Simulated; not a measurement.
# Ga: stress in a strained cell

Ga is deformed so: equal xx and yy strain of +3 %. What stress and forces result, by LAPW, PAW and all-electron datasets made for the crystal?

Computed with an electronic-structure code (DFT PBE, scalar-relativistic, unless a step's input says otherwise).

**Experimental background.**

The phase meant is orthorhombic α-Ga, space group $Cmce$, stable at ambient pressure up to melting near $30\,^\circ\mathrm{C}$. All values come from reference works and serve as general checks, not fine tests.

The density of the solid is given as $5.91\ \mathrm{g\,cm^{-3}}$ [9], and the specific gravity at $20\,^\circ\mathrm{C}$ as $5.91$ [10]. The compressibility, $20\times10^{-13}\ \mathrm{cm^2\,dyn^{-1}}$ [11], corresponds to a bulk modulus of $50$ GPa, somewhat below the usual value of about $57$ GPa.

The cohesive energy is $64.8\ \mathrm{kcal\,mol^{-1}}$ [6]. The atomization enthalpy at $298.15$ K, $273.6\ \mathrm{kJ\,mol^{-1}}$ [5], is higher by between $2$ and $3\ \mathrm{kJ\,mol^{-1}}$ and includes thermal terms. The enthalpy of fusion, $80.12\ \mathrm{kJ\,kg^{-1}}$ [8], tests a model of the liquid as much as one of the crystal.

The Debye temperature is $325$ K [3]. The electronic specific heat coefficient is $0.60$ [3] or, for the normal state, $0.596\ \mathrm{mJ\,mol^{-1}\,K^{-2}}$ [7], the same within rounding. The superconducting transition is put at $1.08$ K [2], $1.083$ K [3] and $1.091$ K [4]; other forms of gallium, such as β-Ga and amorphous films, have transitions several kelvin higher.

Nuclear quadrupole resonance at $4.2$ K gives a $^{69}\mathrm{Ga}$ frequency of $11.3122$ MHz [1], a coupling $e^2Qq$ of $22.5$ MHz [1] and an asymmetry parameter of $17.9\,\%$ [1]. For spin $3/2$ the frequency follows from the other two, so these are not three independent tests. A computed field gradient must first be converted with the nuclear quadrupole moment, and only its magnitude compared.

The Ga $3d$ binding energy from X-ray photoemission is $18.5$ eV [12], on an older energy calibration. It is an electron removal energy, which a Kohn–Sham eigenvalue does not strictly represent.

Relative to a static calculation, zero-point motion lowers the cohesive energy by roughly $3\ \mathrm{kJ\,mol^{-1}}$, thermal expansion lowers the room-temperature density by roughly $1\,\%$, and electron–phonon coupling raises the electronic specific heat above its band value.

Sources

[1] a printed reference work, on nuclear quadrupole resonance data for metal compounds
[2] a printed reference work, on disorder dependence of superconducting transition temperatures
[3] a printed reference work, on magnetic transitions and superconducting properties of elements
[4] a printed reference work, on superconducting critical temperatures of elements and compounds
[5] a printed reference work, on atomization energies and heats of formation in teaching
[6] a printed reference work, on crystal bonding, cohesive energies and elasticity of elements
[7] a printed reference work, on thermodynamics and critical parameters of elemental superconductors
[8] a printed reference work, on heat storage materials for electronics cooling
[9] a printed reference work, on physical properties of inorganic compounds, iron to mercury
[10] a printed reference work, on cast iron grades and physical properties of metals
[11] a printed reference work, on pseudopotential theory of cohesion in simple metals
[12] a printed reference work, on photoelectron spectroscopy chemical shifts of metals and oxides

The runs below aren't set against these values.

## Step 1: Starting point

Symmetry: Cmce, No. 64, orthorhombic system. Conventional cell: a = 4.511 Å, b = 7.645 Å, c = 4.517 Å, α = 90.00°, β = 90.00°, γ = 90.00°. Around Ga (site symmetry m) lie 7 Ga at 2.44 to 2.79 Å.

Coordinates:

```xyz
4
Lattice="2.2553 -3.8224 0.0000 2.2553 3.8224 0.0000 0.0000 0.0000 4.5167" Properties=species:S:1:pos:R:3 pbc="T T T"
Ga    2.2553    2.6566    0.3546
Ga    2.2553   -1.1658    1.9038
Ga    2.2553   -2.6566    4.1621
Ga    2.2553    1.1658    2.6129
```

Atoms are numbered in the order of the input: Ga1, Ga2, Ga3, Ga4.

## Step 2: After the deformation

Space group Cmce before, Cmce after.

## Step 3: Full-potential LAPW

input.yaml reads:

```yaml
crystal:
  lattice:
    - [2.3230105, -3.937072, 0.0]
    - [2.3230105, 3.937072, 0.0]
    - [0.0, 0.0, 4.5167]
  atoms:
    - { symbol: Ga, position: [0.1525, 0.8475, 0.0785] }
    - { symbol: Ga, position: [0.6525, 0.3475, 0.4215] }
    - { symbol: Ga, position: [0.8475, 0.1525, 0.9215] }
    - { symbol: Ga, position: [0.3475, 0.6525, 0.5785] }
kpoints:
  mp_grid: { grid: [9, 9, 8] }
  band_path:
    path:
      - [0.0, 0.0, 0.0]
      - [-0.5, 0.5, 0.0]
      - [-0.337035342, 0.662964658, 0.0]
      - [0.337035342, 0.337035342, 0.0]
      - [0.0, 0.0, 0.0]
      - [0.0, 0.0, 0.5]
      - [0.337035342, 0.337035342, 0.5]
      - [-0.337035342, 0.662964658, 0.5]
      - [-0.5, 0.5, 0.5]
    npoints: 5
scf:
  occupations: { method: fermi_dirac, width: 0.05 }
hamiltonian:
  xc: pbe
  pseudopotentials: { kind: all_electron, lapw: { basis_error: 0.001 } }
output:
  forces: true
  stress: true
  eigenvalues: true
```

Command:

```sh
$ dft run input.yaml --threads 1 --pin off --max-ram 6144MiB --backend cpu --events-out ev --progress --plain --runs-dir out
```

The program printed, shortened:

```text
LAPW: plane waves up to 8.945 Å⁻¹, error target 1.0e-3 eV per atom; small_component_spin mean_spin; Ga in spheres of 1.252 Å, 21 of its electrons in bands, Dirac shells []
[...]
Pseudopotentials: kind: all_electron
Pseudopotential: Ga, LAPW, valence charge 21, Koelling and Harmon's equation, gaussian nucleus
Functional definition: PBE
[...]
Crystal: 4 atoms, lattice volume = 82.618 Å³
Basis set: ecut = 304.819158796291 eV, 1021 PW (Γ), exchange–correlation at level 2
Bands: 51, of which v1, the nominal top of the filled ones, is band 42 counted from 1 (41 counted from 0)
Symmetry: 8 space group operations
Space group: Cmce (ITA 64), of the structure as read, at distance tolerance 4.4e-5 Å
k-points: 125 of 648
[...]
SCF iter   1: F=—  HF=-211599.470399 eV  |F-HF|=—  |Δ(HF+E_count)|=         —  Δρ=1.78e-2  dr2=2.04e-1  ethr=2.42e-4  ⟨swp⟩=2.9  Hψ=39765  notcnv=0
[...]
the basis was enlarged: its passes take 117.4 KiB over the memory plan, 1 of 1 planned eigensolver slots
[...]
SCF iter   7: F=-211599.359788 eV  HF=-211599.359788 eV  |F-HF|=5.85e-9  |Δ(HF+E_count)|=   6.51e-7  Δρ=4.33e-6  dr2=1.71e-8  ethr=7.09e-10  ⟨swp⟩=3.0  Hψ=18824  notcnv=0
[...]
NSCF: frozen V_eff on 41 k-points
SCF converged after 7 iterations
Free energy (F): -211599.359788 eV
[...]
E sigma→0 (E₀):  -211599.355608 eV
Entropy (-TS):   -0.008359 eV (-2.090 meV/atom)
Fermi energy:    10.228014 eV
[...]
--- Forces (eV/Å), atoms counted from 1 ---
  atom   1  Ga    -0.00000000    -0.31974328     0.07615063
  atom   2  Ga     0.00000000    -0.31974328    -0.07615063
  atom   3  Ga     0.00000000     0.31974328    -0.07615063
  atom   4  Ga    -0.00000000     0.31974328     0.07615063
[...]
--- Stress (GPa, compression-positive) ---
       -0.913997       0.000000       0.000000
        0.000000      -0.919108       0.000000
        0.000000       0.000000      -0.587675
  P = ⅓ Tr σ = -0.8069 GPa (-8.069 kbar)
--- Band table (eV; the first three rows and the last of 125) ---
[...]
```

Run time: 87 s. Hardware: 1 thread of Intel Xeon Platinum 8488C (Sapphire Rapids), shared host; peak memory 0.98 GiB.

Read from it: pressure -0.81 GPa; no gap; largest force 0.329 eV/Å.

## Step 4: PAW on the default files

input.yaml reads:

```yaml
crystal:
  lattice:
    - [2.3230105, -3.937072, 0.0]
    - [2.3230105, 3.937072, 0.0]
    - [0.0, 0.0, 4.5167]
  atoms:
    - { symbol: Ga, position: [0.1525, 0.8475, 0.0785] }
    - { symbol: Ga, position: [0.6525, 0.3475, 0.4215] }
    - { symbol: Ga, position: [0.8475, 0.1525, 0.9215] }
    - { symbol: Ga, position: [0.3475, 0.6525, 0.5785] }
kpoints:
  mp_grid: { grid: [9, 9, 8] }
scf:
  occupations: { method: fermi_dirac, width: 0.05 }
hamiltonian:
  xc: pbe
  pseudopotentials: { kind: paw }
output:
  forces: true
  stress: true
  eigenvalues: true
  efg: { contact_densities: true }
```

Command:

```sh
$ dft run input.yaml --threads 1 --pin off --max-ram 6144MiB --backend cpu --events-out ev --progress --plain --runs-dir out
```

The program printed, shortened:

```text
[...]
Pseudopotentials: kind: paw
Pseudopotential: Ga, paw, valence charge 13, recommended cutoff 420 eV (normal)
[... 1 set-up line as earlier in the session ...]
[...]
Crystal: 4 atoms, lattice volume = 82.618 Å³
Basis set: ecut = 420 eV, 1621 PW (Γ), exchange–correlation on 64×64×64 points (8 copies of the dense FFT grid, shifted against one another)
Bands: 32, of which v1, the nominal top of the filled ones, is band 26 counted from 1 (25 counted from 0)
[... 2 set-up lines as earlier in the session ...]
k-points: 125 of 648
[...]
SCF iter   1: F=—  HF=-15132.054722 eV  |F-HF|=—  |Δ(HF+E_count)|=         —  Δρ=1.01e-3  dr2=7.49e-4  ethr=1.77e-3  ⟨swp⟩=5.9  Hψ=15385  notcnv=0  defer=4
[...]
--- Stress (GPa, compression-positive) ---
       -0.936293       0.000000       0.000000
        0.000000      -0.925873       0.000000
        0.000000       0.000000      -0.609232
  P = ⅓ Tr σ = -0.8238 GPa (-8.238 kbar)
--- PAW observables at the nuclei: V_zz in 10²¹ V/m², potentials from the cell's mean, atoms counted from 1 ---
  atom   1  Ga V_zz =    -5.067172   η = 0.2564   by run symmetry: allowed
            electrostatic potential = -4131.545644 V   contact ρ = 187434.171916 e/Å³
  atom   2  Ga V_zz =    -5.067172   η = 0.2564   by run symmetry: allowed
            electrostatic potential = -4131.545644 V   contact ρ = 187434.171916 e/Å³
  atom   3  Ga V_zz =    -5.067172   η = 0.2564   by run symmetry: allowed
            electrostatic potential = -4131.545644 V   contact ρ = 187434.171916 e/Å³
  atom   4  Ga V_zz =    -5.067172   η = 0.2564   by run symmetry: allowed
            electrostatic potential = -4131.545644 V   contact ρ = 187434.171916 e/Å³
--- Band table (eV; the first three rows and the last of 125) ---
[...]
```

It took 10 s on 1 thread of Intel Xeon Platinum 8488C (Sapphire Rapids), shared host; peak memory 0.57 GiB.

Read from it: pressure -0.82 GPa; no gap; largest force 0.330 eV/Å; Vzz Ga1 -5.07 (η = 0.26) (10²¹ V/m²).

## Step 5: All-electron PAW on datasets made for the crystal

Changes to input.yaml since step 4:

```diff
@@ -16,3 +16,3 @@
   xc: pbe
-  pseudopotentials: { kind: paw }
+  pseudopotentials: { kind: all_electron, datasets: crystal }
 output:
```

Command:

```sh
$ dft run input.yaml --threads 1 --pin off --max-ram 6144MiB --backend cpu --events-out ev --progress --plain --runs-dir out
```

The program printed, shortened:

```text
[...]
[... 1 set-up line as earlier in the session ...]
Pseudopotential: Ga, paw, valence charge 13, recommended cutoff 300 eV (normal), Koelling and Harmon's equation, gaussian nucleus
[... 1 set-up line as earlier in the session ...]
[...]
Crystal: 4 atoms, lattice volume = 82.618 Å³
Basis set: ecut = 300 eV, 981 PW (Γ), exchange–correlation on 54×54×54 points (8 copies of the dense FFT grid, shifted against one another)
Bands: 32, of which v1, the nominal top of the filled ones, is band 26 counted from 1 (25 counted from 0)
[... 2 set-up lines as earlier in the session ...]
k-points: 125 of 648
[...]
SCF iter   1: F=—  HF=-211599.389490 eV  |F-HF|=—  |Δ(HF+E_count)|=         —  Δρ=2.38e-2  dr2=4.27e-1  ethr=8.75e-4  ⟨swp⟩=3.6  Hψ=20195  notcnv=0
[...]
--- Stress (GPa, compression-positive) ---
       -0.917182       0.000000       0.000000
        0.000000      -0.919974       0.000000
        0.000000       0.000000      -0.590019
  P = ⅓ Tr σ = -0.8091 GPa (-8.091 kbar)
--- PAW observables at the nuclei: V_zz in 10²¹ V/m², potentials from the cell's mean, atoms counted from 1 ---
  atom   1  Ga V_zz =    -5.097761   η = 0.2519   by run symmetry: allowed
            electrostatic potential = -4131.537643 V   contact ρ = 187503.888742 e/Å³
  atom   2  Ga V_zz =    -5.097761   η = 0.2519   by run symmetry: allowed
            electrostatic potential = -4131.537643 V   contact ρ = 187503.888742 e/Å³
  atom   3  Ga V_zz =    -5.097761   η = 0.2519   by run symmetry: allowed
            electrostatic potential = -4131.537643 V   contact ρ = 187503.888742 e/Å³
  atom   4  Ga V_zz =    -5.097761   η = 0.2519   by run symmetry: allowed
            electrostatic potential = -4131.537643 V   contact ρ = 187503.888742 e/Å³
--- Band table (eV; the first three rows and the last of 125) ---
[...]
```

Wall time 31 s (1 thread of Intel Xeon Platinum 8488C (Sapphire Rapids), shared host); peak memory 0.99 GiB.

In short: pressure -0.81 GPa; no gap; largest force 0.329 eV/Å; Vzz Ga1 -5.10 (η = 0.25) (10²¹ V/m²).

## Step 6: Side by side

Stress (GPa, compression positive):

```tsv
method	xx	yy	zz	yz	xz	xy
LAPW	-0.91	-0.92	-0.59	0.00	0.00	0.00
PAW	-0.94	-0.93	-0.61	0.00	0.00	0.00
crystal datasets	-0.92	-0.92	-0.59	0.00	0.00	0.00
```

Forces (eV/Å):

```tsv
atom	LAPW x	LAPW y	LAPW z	PAW x	PAW y	PAW z	crystal datasets x	crystal datasets y	crystal datasets z
Ga1	0.000	-0.320	0.076	0.000	-0.321	0.076	0.000	-0.320	0.076
Ga2	0.000	-0.320	-0.076	0.000	-0.321	-0.076	0.000	-0.320	-0.076
Ga3	0.000	0.320	-0.076	0.000	0.321	-0.076	0.000	0.320	-0.076
Ga4	0.000	0.320	0.076	0.000	0.321	0.076	0.000	0.320	0.076
```

```
          method  pressure (GPa)  largest force (eV/Å)  Vzz Ga1 (10²¹ V/m²)  SCF cycles, all passes
            LAPW           -0.81                 0.329                    –                       7
             PAW           -0.82                 0.330                -5.07                       6
crystal datasets           -0.81                 0.329                -5.10                       9
```

## Step 7: What came out

| quantity | value |
| --- | --- |
| pressure | LAPW -0.81, PAW -0.82, crystal datasets -0.81 GPa |
| largest shear or deviatoric stress (LAPW) | 0.22 GPa |

**Reading.** The largest part of the stress beyond the pressure is 0.22 GPa in size, in the zz component; the atoms are carried along and not relaxed. No run of the undeformed cell stands beside it, so the pressure holds what the given cell had before the change. PAW: stress within 0.02 GPa of LAPW, forces within 1 meV/Å. Crystal datasets: stress within 0.01 GPa of LAPW, forces within 1 meV/Å.
